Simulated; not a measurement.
# Arsine (AsH3): from a rough start to a minimum

Aim: relax arsine (AsH3) from a cheap starting geometry, check the end point by its vibrations and derive ideal-gas thermochemistry.

Computed with an electronic-structure code, Gaussian basis. Level: RKS PBE0-D4/def2-TZVP.

Levels to be run: relaxation at PBE0-D4/def2-TZVP; harmonic vibrations at the same level.

1 further run of the same task is left out (set aside as unsound or not needed).

### 1 The starting structure

SMILES `[AsH3]`, 4 atoms, charge 0, spin multiplicity 1.

Atoms are counted from 1 here; the program's logs count them from 0.

Bond lengths: As1–H2 1.497 Å, As1–H3 1.497 Å, As1–H4 1.497 Å. Angles: H2–As1–H3 89.2°, H2–As1–H4 89.4°, H3–As1–H4 89.2°.

The start is a GFN2-xTB geometry.

### 2 Geometry optimisation, PBE0-D4/def2-TZVP

The input, in.yaml:

```yaml
crystal:
  periodic: [false, false, false]
  atoms:
    - {symbol: As, position_ang: [-0.221820, 0.503730, -0.357270]}
    - {symbol: H, position_ang: [0.339660, 0.594130, 1.027030]}
    - {symbol: H, position_ang: [-1.019830, -0.689040, 0.067610]}
    - {symbol: H, position_ang: [0.901990, -0.408810, -0.737370]}
basis:
  gaussian: {orbitals: def2-TZVP}
hamiltonian: {xc: pbe0, dispersion: d4}
relax: {f_tol: 0.005, max_steps: 150}
```

After this run come: Force constants and modes.

Before running them: what should the planned runs give, taken together? Wanted: point group; shift from the start; total energy; dispersion term; dipole moment; lowest, highest wavenumber; zero-point energy.

As calculated:

| quantity | value |
| --- | --- |
| point group | C3v |
| steps | 4 |
| shift from the start (rms) | 0.044 Å |
| total energy | -60882.3711 eV |
| dispersion term | -27 meV |
| dipole moment | 0.34 D |
| lowest, highest wavenumber | 921, 2229 cm⁻¹ |
| zero-point energy | 13.8 kcal/mol |
| entropy at 298.15 K | 222.9 J/(mol K) |

In words: The atoms moved 0.04 Å (rms) from the start; the bond that changed most is As1–H2, from 1.497 to 1.522 Å. All wavenumbers are real, so the end point is a minimum. The stiffest mode, 2229 cm⁻¹, is an As–H stretch. Harmonic hybrid wavenumbers usually lie a few per cent above measured fundamentals. The largest Mulliken charge, -0.21 e, sits on As1.

**Sources of the measured values.**

The values below, all compiled in reference works, refer to gaseous AsH₃ unless AsD₃ is named. The equilibrium As–H distance from microwave and infrared spectroscopy is 1.511 Å, with an equilibrium H–As–H angle of 92.1° [7]; this geometry is the direct counterpart of an optimised structure. Other compiled distances are 152 pm [6] and 1.5192 ± 0.002 Å, the latter being the lower end of a reported range [5]. Other values for the angle are 91.8° [8] and 91.6° [9]. A rotational constant of 3.723 cm⁻¹ is also listed [15], but it is an old value and lies below the usual B₀, near 3.75 cm⁻¹. The dipole moment is given as 0.22 D [13], which agrees with the usual value, and as 0.20 D [14], which is slightly low. The ⁷⁵As quadrupole coupling constant e²Qq is −160.1 ± 0.4 MHz in AsH₃ and −165.9 ± 0.4 MHz in AsD₃ [13]. Both are old values, and later work on AsH₃ gives a magnitude larger by roughly 2 to 3 MHz, well outside the quoted uncertainty.

The fundamentals of AsH₃ are listed as ν₁ = 2116, ν₂ = 905, ν₃ = 2123 and ν₄ = 1003 cm⁻¹ [13]. A second set, from infrared and Raman spectra of the gas, has ν₁ = 2122, ν₂ = 906 and ν₄ = 1005 cm⁻¹ [12]. For ν₁ the lower value is the closer to modern work, while both values of ν₄ are a few cm⁻¹ too high. For AsD₃ the fundamentals are ν₁ = 1523, ν₂ = 660, ν₃ = 1529 and ν₄ = 714 cm⁻¹ [13]. Anharmonicity matters most for the stretches: harmonic frequencies should lie above the observed ones by roughly 90 cm⁻¹ in AsH₃ and by about half as much in AsD₃. Ultraviolet photoelectron spectroscopy gives two sets of energies for ionisation from the 2a₁ orbital, which leaves the ion in its ²A₁ state. The adiabatic values are 9.89 ± 0.01 and 10.06 ± 0.03 eV, and the vertical ones 10.51 ± 0.01 and 10.58 ± 0.02 eV [11]. The adiabatic pair thus differs by 0.17 eV, far more than the stated uncertainties. For the ²E ion state the adiabatic and vertical energies are 11.9 ± 0.1 and 12.9 ± 0.1 eV [11]. The ultraviolet absorption of the neutral molecule has a maximum at 183 nm [10]. The enthalpy of formation from the elements at 298 K is 15.88 kcal/mol [1], also given as 15.9 kcal/mol [2]; at 0 K it is 17.70 kcal/mol [3]. The standard molar entropy at 298.15 K is 222.78 J/(mol K) [4]. The dissociation energy of the H₂As–H bond is listed as 319.2 kJ/mol [10], which is best read as a bond enthalpy near room temperature. A static well depth would be higher by roughly 20 kJ/mol, mainly because zero-point energy is lost when the bond breaks.

Sources

[1] a printed reference work, on standard thermochemical properties of inorganic compounds
[2] a printed reference work, on standard thermodynamic properties of elements and inorganic compounds
[3] a printed reference work, on standard thermochemical data for arsenic and barium compounds
[4] a printed reference work, on thermodynamic functions of common elements and compounds
[5] a printed reference work, on bonding and structure of organoarsenic and organoantimony compounds
[6] a printed reference work, on bonding and hybridisation in main-group hydrides
[7] a printed reference work, on gas-phase structures of small inorganic molecules
[8] a printed reference work, on bond lengths and angles of gas-phase molecules
[9] a printed reference work, on XH stretching frequencies of simple hydrides
[10] a printed reference work, on structure and properties of AH3 type molecules
[11] a printed reference work, on ultraviolet photoelectron ionization energies of small molecules
[12] a printed reference work, on spectroscopy and analysis of organoarsenic and related compounds
[13] a printed reference work, on properties of arsenic, antimony and bismuth trihydrides
[14] a printed reference work, on dipole moments and liquid properties of inorganic substances
[15] a printed reference work, on rotational constants and geometries of four-atomic molecules

From a printed reference work, data compilation, original work of 1949, for the gas of AsH3: vibrational band 905 cm⁻¹; vibrational band 1003 cm⁻¹.

From “Investigation of the Role of Copper Species-Modified Active Carbon by Low-Temperature Roasting on the Improvement of Arsine Adsorption”, 2022, pmc:9134391, for the gas of AsH3: vibrational band 2123.2 cm⁻¹.

From NIST CCCBDB Release 22 (SRD 101), experimental dipoles, for the gas of AsH3: dipole moment 0.2 D.

Run times: 3 timed runs behind this (inputs of 4 atoms) needed 0.35 to 4.7 s of wall time each, on 2 threads (processor not recorded). Of these: PBE0-D4/def2-TZVP relaxation, 1.4 s; PBE0-D4/def2-TZVP vibrational analysis, 4.7 s. This isn't a like-for-like benchmark. The program was a development build.
